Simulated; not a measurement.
# W (bcc): from the first guess to the electronic structure

Task: find the zero-pressure cell of W (bcc) and describe its electrons. The run doesn't test whether this is the element's stable form.

Computed with an electronic-structure code (DFT PBE, scalar-relativistic, plane waves, PAW, unless a step's input says otherwise).

**Experimental background.**

Α-Tungsten is a body-centred cubic metal (Im-3m) whose partly filled 5d band binds it strongly, making it stiff and slow to expand on heating.

Synchrotron diffraction with Rietveld refinement gives a = 3.16047 ± 0.00006 Å for as-printed pure tungsten and 3.16162 ± 0.00004 Å for the tungsten matrix of an as-printed alloy with 0.5 ZrC, which has the larger microstrain [1]. Both lie 0.1–0.2 % below the usual room-temperature constant, far outside the fit errors. Thermal and zero-point expansion together make the room-temperature constant roughly 0.005 Å larger than a static one, so this offset matters in a comparison.

In a 20 nm film between HfO₂ layers on sapphire, the (110) spacing was 0.2252 nm at 1520 °C and 0.2239 nm after cooling to room temperature, with almost all the stress released [6]. Before that relaxation, the same kind of film expanded by 4 × 10⁻⁶ K⁻¹ up to 200 °C, which the source finds in good agreement with bulk tungsten [6]. Substrate curvature gives a mean of 5.1 × 10⁻⁶ K⁻¹ for a nanocrystalline film on silicon, in a study that finds expansion to depend on nanostructure [7]. The two coefficients also differ in direction, out of plane for the first and in plane for the second, and in temperature range.

Surface Brillouin spectroscopy on bulk polycrystalline tungsten, analysed as isotropic, gives E = 387 ± 17 GPa, G = 152.5 ± 4.5 GPa, K = 307 ± 16 GPa and a Poisson ratio of 0.288 ± 0.001, with K bounded above by the literature value [3]. An earlier static compression to 200 GPa, quoted in [2], also gives 307 GPa, with a pressure derivative of 4.53. Because of the bound, the match in K is weak confirmation. A sputtered layer squeezed between diamond micro-anvils reached a = 2.6659 ± 0.0015 Å, from which two equations of state give 423–516 GPa [2]. That point therefore cannot test an equation of state independently.

Hard X-ray photoemission at 5.93 keV on an argon-sputtered polycrystalline foil places the core levels, each to ± 0.05 eV, at 31.3 and 33.5 eV (4f₇/₂, 4f₅/₂), 36.9 and 47.6 eV (5p₃/₂, 5p₁/₂), 75.2 eV (5s), 243.4 and 255.9 eV (4d₅/₂, 4d₃/₂), 1806.3 and 1868.4 eV (3d₅/₂, 3d₃/₂), 2277.5 and 2571.3 eV (3p₃/₂, 3p₁/₂) and 2817.3 eV (3s) [4]. Soft X-ray positions differ by up to 0.3 eV, and the 3p and 3s lines are more than 10 eV wide [4]. An earlier Au Mα measurement, quoted in [4], put 3d₅/₂ at 1807.6 eV. These energies include relaxation around the core hole; semi-local Kohn–Sham eigenvalues lie shallower.

With the metal's L₃ edge set at 10206 eV, the 2p₃/₂ → 5d resonance of a metal disc peaks at 10208 eV, and an emission feature near −35 eV relative to the Fermi energy is assigned to the 4f orbitals alongside a calculated density of states [5]. The photoemission 4f energies are the sharper reference.

Sources

[1] "Alloying Effects on the Microstructure and Properties of Laser Additively Manufactured Tungsten Materials" (2023, arXiv:2311.02034)
[2] "Rapid Growth of Nanocrystalline Diamond on Single Crystal Diamond for Studies on Materials under Extreme Conditions" (2018, doi:10.1038/s41598-018-19915-9)
[3] "Amorphous, ultra-nano- and nano-crystalline tungsten-based coatings grown by Pulsed Laser Deposition: mechanical characterization by Surface Brillouin Spectroscopy" (2017, arXiv:1710.07581)
[4] "Lifetime effects and satellites in the photoelectron spectrum of tungsten metal" (2021, arXiv:2109.04761)
[5] "Comparative study of the around-Fermi electronic structure of 5d metals and metal-oxides by means of high-resolution X-ray emission and absorption spectroscopies" (2020, doi:10.1107/S1600577520003690)
[6] "Structural degradation of tungsten sandwiched in hafnia layers determined by in-situ XRD up to 1520 °C" (2021, doi:10.1038/s41598-021-82821-0)
[7] "Coefficient of thermal expansion of nanostructured tungsten based coatings assessed by thermally induced substrate curvature method" (2017, arXiv:1710.08183)

The values used for the comparison:

A printed reference work, monograph, original work of 1987 reports, for a powder of W at 297.95 K: lattice constant a 3.16519 ± 0.000027 Å.

The runs below are set against these values where they give the same quantity.

**1. The system as given**

The structure is cubic, space group Im-3m (No. 229). The conventional cell has a = 3.160 Å, b = 3.160 Å, c = 3.160 Å, α = 90.00°, β = 90.00°, γ = 90.00°. Around W (site symmetry m-3m) lie 8 W at 2.74 Å.

As a file:

```
CELL_PARAMETERS angstrom
-1.58000 1.58000 1.58000
1.58000 -1.58000 1.58000
1.58000 1.58000 -1.58000
ATOMIC_POSITIONS crystal
W 0.00000 0.00000 0.00000
```

**2. At the starting volume**

File input.yaml:

```yaml
crystal:
  lattice:
    - [-1.58, 1.58, 1.58]
    - [1.58, -1.58, 1.58]
    - [1.58, 1.58, -1.58]
  atoms:
    - { symbol: W, position: [0.0, 0.0, 0.0] }
basis:
  ecutwfc: 420
  ecutrho_ratio: 4
kpoints:
  mp_grid: { grid: [18, 18, 18] }
hamiltonian:
  xc: pbe
scf:
  occupations: { method: gaussian, width: 0.05 }
output:
  forces: true
  stress: true
  eigenvalues: true
```

Log, shortened:

```text
Warning: RAYON_NUM_THREADS=2 ignored (pool sized by the plan → 2); use --threads N
[...]
Pseudopotentials: kind: paw
Pseudopotential: W, paw, valence charge 14, recommended cutoff 420 eV (normal), W.paw
Functional definition: PBE
[...]
Crystal: 1 atoms, lattice volume = 15.777 Å³
Basis set: ecut = 420 eV, 321 PW (Γ), exchange–correlation on 40×40×40 points (8 copies of the dense FFT grid, shifted against one another)
Bands: 11, of which v1, the nominal top of the filled ones, is band 7 counted from 1 (6 counted from 0)
Symmetry: 48 space group operations
Space group: Im-3m (ITA 229), of the structure as read, at distance tolerance 2.5e-5 Å
k-points: 195 of 5832
[...]
SCF iter   1: F=—  HF=-10384.810783 eV  |F-HF|=—  |Δ(HF+E_count)|=         —  Δρ=1.64e-3  dr2=1.51e-4  ethr=1.77e-3  ⟨swp⟩=5.1  Hψ=11371  notcnv=0
[...]
SCF iter   6: F=-10384.810606 eV  HF=-10384.810606 eV  |F-HF|=2.01e-8  |Δ(HF+E_count)|=   1.67e-7  Δρ=1.43e-5  dr2=2.46e-8  ethr=7.14e-10  ⟨swp⟩=5.7  Hψ=10180  notcnv=0
[...]
SCF converged after 6 iterations
Free energy (F): -10384.810606 eV
[...]
E sigma→0 (E₀):  -10384.810142 eV
Entropy (-TS):   -0.000927 eV (-0.927 meV/atom)
Fermi energy:    22.737330 eV
[...]
--- Forces (eV/Å), atoms counted from 1 ---
  atom   1  W      0.00000000    -0.00000000     0.00000000
[...]
--- Stress (GPa, compression-positive) ---
        7.108154       0.000000       0.000000
       -0.000000       7.108154      -0.000000
       -0.000000       0.000000       7.108154
  P = ⅓ Tr σ = 7.1082 GPa (71.082 kbar)
--- Band table (eV; the first three rows and the last of 195) ---
  k-point 0: bands = ["-51.3538", "-14.9466", "-14.9466", "-14.9466", "13.0873", "21.4979", "21.4979", "21.4979", "25.0064", "25.0064", "37.2655"]
[...]
```

Run time: 0.57 s. Hardware: 2 threads of an x86-64 CPU, shared host; peak memory 0.44 GiB.

Read off: volume 15.777 Å³/atom, pressure 7.11 GPa, no gap.

**3. Next volume: 16.525 Å³/atom**

input.yaml: that of step 2 with these lines changed.

```diff
@@ -2,5 +2,5 @@
   lattice:
-    - [-1.58, 1.58, 1.58]
-    - [1.58, -1.58, 1.58]
-    - [1.58, 1.58, -1.58]
+    - [-1.604573353, 1.604573353, 1.604573353]
+    - [1.604573353, -1.604573353, 1.604573353]
+    - [1.604573353, 1.604573353, -1.604573353]
   atoms:
```

Log, shortened:

```text
Warning: RAYON_NUM_THREADS=2 ignored (pool sized by the plan → 2); use --threads N
[...]
Pseudopotentials: kind: paw
Pseudopotential: W, paw, valence charge 14, recommended cutoff 420 eV (normal), W.paw
Functional definition: PBE
[...]
Crystal: 1 atoms, lattice volume = 16.525 Å³
Basis set: ecut = 420 eV, 321 PW (Γ), exchange–correlation on 40×40×40 points (8 copies of the dense FFT grid, shifted against one another)
Bands: 11, of which v1, the nominal top of the filled ones, is band 7 counted from 1 (6 counted from 0)
Symmetry: 48 space group operations
Space group: Im-3m (ITA 229), of the structure as read, at distance tolerance 2.5e-5 Å
k-points: 195 of 5832
[...]
SCF iter   1: F=—  HF=-10384.809627 eV  |F-HF|=—  |Δ(HF+E_count)|=         —  Δρ=1.63e-3  dr2=1.91e-4  ethr=1.77e-3  ⟨swp⟩=5.0  Hψ=11336  notcnv=0
[...]
SCF iter   6: F=-10384.809513 eV  HF=-10384.809513 eV  |F-HF|=1.60e-9  |Δ(HF+E_count)|=   3.29e-8  Δρ=3.93e-6  dr2=1.99e-9  ethr=5.58e-10  ⟨swp⟩=2.6  Hψ=7726  notcnv=0
[...]
SCF converged after 6 iterations
Free energy (F): -10384.809513 eV
[...]
E sigma→0 (E₀):  -10384.808933 eV
Entropy (-TS):   -0.001160 eV (-1.160 meV/atom)
Fermi energy:    21.576553 eV
[...]
--- Forces (eV/Å), atoms counted from 1 ---
  atom   1  W      0.00000000    -0.00000000     0.00000000
[...]
--- Stress (GPa, compression-positive) ---
       -6.984876      -0.000000       0.000000
        0.000000      -6.984876       0.000000
       -0.000000       0.000000      -6.984876
  P = ⅓ Tr σ = -6.9849 GPa (-69.849 kbar)
--- Band table (eV; the first three rows and the last of 195) ---
  k-point 0: bands = ["-52.5762", "-16.2350", "-16.2350", "-16.2350", "12.1797", "20.4109", "20.4109", "20.4109", "23.7347", "23.7347", "35.9906"]
[...]
```

Wall time 0.57 s (2 threads of an x86-64 CPU, shared host); peak memory 0.44 GiB.

In short: volume 16.525 Å³/atom, pressure -6.98 GPa, a metal on this mesh.

**4. Next volume: 16.131 Å³/atom**

input.yaml: that of step 3 with these lines changed.

```diff
@@ -2,5 +2,5 @@
   lattice:
-    - [-1.604573353, 1.604573353, 1.604573353]
-    - [1.604573353, -1.604573353, 1.604573353]
-    - [1.604573353, 1.604573353, -1.604573353]
+    - [-1.5917076878, 1.5917076878, 1.5917076878]
+    - [1.5917076878, -1.5917076878, 1.5917076878]
+    - [1.5917076878, 1.5917076878, -1.5917076878]
   atoms:
```

Log, shortened:

```text
Warning: RAYON_NUM_THREADS=2 ignored (pool sized by the plan → 2); use --threads N
[...]
Pseudopotentials: kind: paw
Pseudopotential: W, paw, valence charge 14, recommended cutoff 420 eV (normal), W.paw
Functional definition: PBE
[...]
Crystal: 1 atoms, lattice volume = 16.131 Å³
Basis set: ecut = 420 eV, 321 PW (Γ), exchange–correlation on 40×40×40 points (8 copies of the dense FFT grid, shifted against one another)
Bands: 11, of which v1, the nominal top of the filled ones, is band 7 counted from 1 (6 counted from 0)
Symmetry: 48 space group operations
Space group: Im-3m (ITA 229), of the structure as read, at distance tolerance 2.5e-5 Å
k-points: 195 of 5832
[...]
SCF iter   1: F=—  HF=-10384.818563 eV  |F-HF|=—  |Δ(HF+E_count)|=         —  Δρ=1.63e-3  dr2=1.71e-4  ethr=1.77e-3  ⟨swp⟩=5.1  Hψ=11349  notcnv=0
[...]
SCF iter   6: F=-10384.818292 eV  HF=-10384.818292 eV  |F-HF|=1.44e-8  |Δ(HF+E_count)|=   1.19e-7  Δρ=1.20e-5  dr2=1.78e-8  ethr=7.14e-10  ⟨swp⟩=5.5  Hψ=10087  notcnv=0
[...]
SCF converged after 6 iterations
Free energy (F): -10384.818292 eV
[...]
E sigma→0 (E₀):  -10384.817778 eV
Entropy (-TS):   -0.001029 eV (-1.029 meV/atom)
Fermi energy:    22.177058 eV
[...]
--- Forces (eV/Å), atoms counted from 1 ---
  atom   1  W      0.00000000     0.00000000    -0.00000000
[...]
--- Stress (GPa, compression-positive) ---
        0.002552      -0.000000       0.000000
        0.000000       0.002552      -0.000000
       -0.000000       0.000000       0.002552
  P = ⅓ Tr σ = 0.0026 GPa (0.026 kbar)
--- Band table (eV; the first three rows and the last of 195) ---
  k-point 0: bands = ["-51.9430", "-15.5688", "-15.5688", "-15.5688", "12.6467", "20.9733", "20.9733", "20.9733", "24.3925", "24.3925", "36.6503"]
[...]
```

It took 0.61 s on 2 threads of an x86-64 CPU, shared host; peak memory 0.44 GiB.

This gives: volume 16.131 Å³/atom, pressure 0.00 GPa, metallic.

**5. The way to zero pressure**

```
step  level      mesh  relaxed  volume (Å³/atom)  pressure (GPa)
   2    PBE  18×18×18  nothing            15.777            7.11
   3    PBE  18×18×18  nothing            16.525           -6.98
   4    PBE  18×18×18  nothing            16.131            0.00
```

The cell before and after:

| cell as typed | before | after | change |
| --- | --- | --- | --- |
| a (Å) | 2.737 | 2.757 | +0.7 % |
| b (Å) | 2.737 | 2.757 | +0.7 % |
| c (Å) | 2.737 | 2.757 | +0.7 % |
| volume (Å³/atom) | 15.777 | 16.131 | +2.2 % |
| shortest distance (Å) | 2.737 | 2.757 | +0.7 % |
| space group | Im-3m | Im-3m | same |

**6. The electronic structure**

input.yaml: that of step 4 with these lines changed.

```diff
@@ -12,2 +12,7 @@
   mp_grid: { grid: [18, 18, 18] }
+  band_path:
+    path:
+      - [[0.0, 0.0, 0.0], [0.5, -0.5, 0.5], [0.0, 0.0, 0.5], [0.0, 0.0, 0.0], [0.25, 0.25, 0.25], [0.5, -0.5, 0.5]]
+      - [[0.25, 0.25, 0.25], [0.0, 0.0, 0.5]]
+    npoints: 14
 hamiltonian:
@@ -20 +25,4 @@
   eigenvalues: true
+  populations: true
+  dos: { projected: true, de: 0.02, nscf_kmesh: { grid: [27, 27, 27] } }
+  bader: true
```

Log:

```text
Warning: RAYON_NUM_THREADS=2 ignored (pool sized by the plan → 2); use --threads N
Engine: dft, x86_64-unknown-linux-gnu
Pseudopotentials: kind: paw
Pseudopotential: W, paw, valence charge 14, recommended cutoff 420 eV (normal), W.paw
Functional definition: PBE
  parameter kappa = 0.804
  parameter beta = 0.06672455060314922
  exchange = pbe_x(kappa = kappa, mu = beta*pi^2/3)
  correlation = pbe_c(beta = beta)
Crystal: 1 atoms, lattice volume = 16.131 Å³
Basis set: ecut = 420 eV, 321 PW (Γ), exchange–correlation on 40×40×40 points (8 copies of the dense FFT grid, shifted against one another)
Bands: 11, of which v1, the nominal top of the filled ones, is band 7 counted from 1 (6 counted from 0)
Symmetry: 48 space group operations
Space group: Im-3m (ITA 229), of the structure as read, at distance tolerance 2.5e-5 Å
k-points: 195 of 5832
Non-local potential: W, projectors of the file, l = 0: 3, l = 1: 2, l = 2: 2, l = 3: 1
PAW form: soft (Blöchl's): semilocal exchange-correlation on the pseudo side does not see the compensation charge
PAW one-centre angular grid: W, 590 points (default); XC on 64 Gauss nodes
Initial density: superposition of atomic densities (neutral atoms: chi_scale 0, normalization atom), corrected by the library's trained network
Initial wavefunctions: pseudopotential atomic-orbital guess
Functional: x = pbe(κ = 0.804, μ = 0.2195149727645171), c = pbe(β = 0.06672455060314922)
SCF iter   1: F=—  HF=-10384.818563 eV  |F-HF|=—  |Δ(HF+E_count)|=         —  Δρ=1.63e-3  dr2=1.71e-4  ethr=1.77e-3  ⟨swp⟩=5.1  Hψ=11349  notcnv=0
preconditioner: auto → none  [metal: Δε(μ)=0.020 eV  Ē_g=8.894 eV  σ=0.050 eV  W_gap=0.22  n_scr=0 (ndim 8)  ℏωp=22.6 eV  f_vac=0.000  D(μ)=0.82/eV (n_scr^D=12)]
SCF iter   2: F=—  HF=-10384.818263 eV  |F-HF|=—  |Δ(HF+E_count)|=   3.00e-4  Δρ=8.00e-4  dr2=3.09e-5  ethr=1.22e-6  ⟨swp⟩=2.5  Hψ=4914  notcnv=0
SCF iter   3: F=—  HF=-10384.818293 eV  |F-HF|=—  |Δ(HF+E_count)|=   3.03e-5  Δρ=1.47e-4  dr2=2.29e-6  ethr=2.21e-7  ⟨swp⟩=2.0  Hψ=3269  notcnv=0
SCF iter   4: F=—  HF=-10384.818293 eV  |F-HF|=—  |Δ(HF+E_count)|=   2.43e-8  Δρ=1.00e-4  dr2=1.24e-6  ethr=1.64e-8  ⟨swp⟩=2.0  Hψ=3502  notcnv=0
SCF iter   5: F=—  HF=-10384.818293 eV  |F-HF|=—  |Δ(HF+E_count)|=   4.25e-7  Δρ=4.82e-5  dr2=2.87e-7  ethr=8.89e-9  ⟨swp⟩=2.0  Hψ=3158  notcnv=0
SCF iter   6: F=-10384.818292 eV  HF=-10384.818292 eV  |F-HF|=1.44e-8  |Δ(HF+E_count)|=   1.19e-7  Δρ=1.20e-5  dr2=1.78e-8  ethr=7.14e-10  ⟨swp⟩=5.5  Hψ=10087  notcnv=0
SCF 1 converged in 6 iterations: F = -10384.818292 eV  dr2 = 1.78e-8
NSCF: frozen V_eff on 86 k-points
NSCF: frozen V_eff on 560 k-points
SCF converged after 6 iterations
Free energy (F): -10384.818292 eV
Harris-Foulkes:  -10384.818292 eV  (|F-HF|=1.44e-8)
Internal energy: -10384.817264 eV  (E = F + TS)
E sigma→0 (E₀):  -10384.817778 eV
Entropy (-TS):   -0.001029 eV (-1.029 meV/atom)
Fermi energy:    22.177058 eV
--- Per-component energies (eV) ---
  E_band       = -87.335149
  E_kinetic    = 449.527676
  E_local      = -610.739581  (includes V_loc(G=0)·N_el)
  E_nonlocal   = 0.294374
  E_hartree    = 218.553246
  E_xc         = -266.834575
  E_vxc        = -238.649857  (∫ρ·V_xc dr)
  E_paw        = -8562.395057  (= ΣΔE_a)
  E_vpaw       = -124.870426  (= ΣTr[D̂ρ^β])
  E_aug_tail   = -0.000063  (compensation charges beyond the density's cutoff)
  E_ewald      = -1613.223284
  E_smearing   = -0.001029  (= −TS)
  E_closure    = 0.000000  (closes the sum)
  Σ components = -10384.818292   (vs F -10384.818292, Δ=0.00e0)
--- Forces (eV/Å), atoms counted from 1 ---
  atom   1  W     -0.00000000     0.00000000     0.00000000
  max |Σ_I F_I| component: 3.29e-32 eV/Å
--- Stress (GPa, compression-positive) ---
        0.002552       0.000000       0.000000
        0.000000       0.002552      -0.000000
        0.000000      -0.000000       0.002552
  P = ⅓ Tr σ = 0.0026 GPa (0.026 kbar)
--- Band table (eV; the first three rows and the last of 195) ---
  k-point 0: bands = ["-51.9430", "-15.5688", "-15.5688", "-15.5688", "12.6467", "20.9733", "20.9733", "20.9733", "24.3925", "24.3925", "36.6503"]
  k-point 1: bands = ["-51.9393", "-15.6085", "-15.5812", "-15.5690", "12.7936", "20.8844", "20.9542", "21.1150", "24.2496", "24.3941", "36.7745"]
  k-point 2: bands = ["-51.9285", "-15.7217", "-15.6169", "-15.5695", "13.2183", "20.6387", "20.8703", "21.5354", "23.9422", "24.4054", "37.0846"]
  k-point 194: bands = ["-51.7248", "-16.4250", "-16.4250", "-16.4250", "16.4813", "16.4813", "27.2181", "27.2181", "27.2181", "30.2868", "30.2868"]
--- Löwdin populations: 1 site ---
  site symbol       q [e]
     0      W     13.8542
  spilling = 0.010416 (of n_electrons = 14.000000)
--- Bader charges: 1 site ---
  site symbol  charge [e]  shift [e]
     0      W      0.0000     0.0000
  estimated error of the sums over rays = 4.2e-7 e
```

It took 5.5 s on 2 threads of an x86-64 CPU, shared host; peak memory 0.46 GiB.

In short: volume 16.131 Å³/atom, pressure 0.00 GPa, no gap.

Band energies at the corners of the path (eV from the Fermi level), the three nearest on each side:

```
point             filled           empty
    Γ  -1.20 -1.20 -1.20       2.21 2.21
    H        -5.70 -5.70  5.04 5.04 5.04
    N        -6.16 -3.49  0.63 2.10 3.06
    P  -2.92 -2.92 -2.92  3.23 3.23 6.47
```

Empty levels over 7.0 eV, where the set of bands solved is no longer complete, are left out.

Where fewer filled levels are listed, no further ones lie within 9 eV under the Fermi level in the band file.

Bands that cross the Fermi level on the path (counted from 0), with the number of crossings: 6: 6, 7: 3, 8: 2.

The density of states, summed over windows 1 eV wide (Fermi level at zero):

```
from  to  total  W 5d  W 6s
  -7  -6   0.25  0.09  0.16
  -6  -5   0.72  0.50  0.20
  -5  -4   0.92  0.79  0.11
  -4  -3   1.07  1.03  0.01
  -3  -2   1.27  1.17  0.06
  -2  -1   1.17  1.00  0.10
  -1   0   0.38  0.30  0.03
   0   1   0.65  0.60  0.02
   1   2   0.99  0.96  0.02
   2   3   1.24  1.21  0.02
   3   4   1.39  1.22  0.13
   4   5   0.49  0.36  0.08
   5   6   0.34  0.22  0.07
```

The projection uses the shells of the potentials' files: it has no valence p orbitals on W, so such weight is missing from the shares.

**7. What came out**

```
                 quantity                                                                      value
              space group                                                            Im-3m (No. 229)
        conventional cell  a = 3.183 Å, b = 3.183 Å, c = 3.183 Å, α = 90.00°, β = 90.00°, γ = 90.00°
                   volume                                                             16.131 Å³/atom
                 pressure                                                                   0.00 GPa
                      gap                                                               none (metal)
states at the Fermi level                                                       0.40 per eV per cell
```

**Reading.** Over the 3 runs shown the cell moved from 15.78 to 16.13 Å³/atom, a change of +2.2 %, where the pressure is zero within 0.01 GPa. There is no gap at this level of theory; the largest share of the states at the Fermi level is W 5d (95 % of the projected weight). Measured lattice constant a of W: 3.16519 Å (297.95 K; powder; a printed reference work, monograph, original work of 1987). This calculation gives 3.183 Å (+0.6 %). The calculation is for 0 K without zero-point motion. Spin–orbit coupling is left out, though the cell holds W; in elements this heavy it can shift levels and gaps by tenths of an eV.
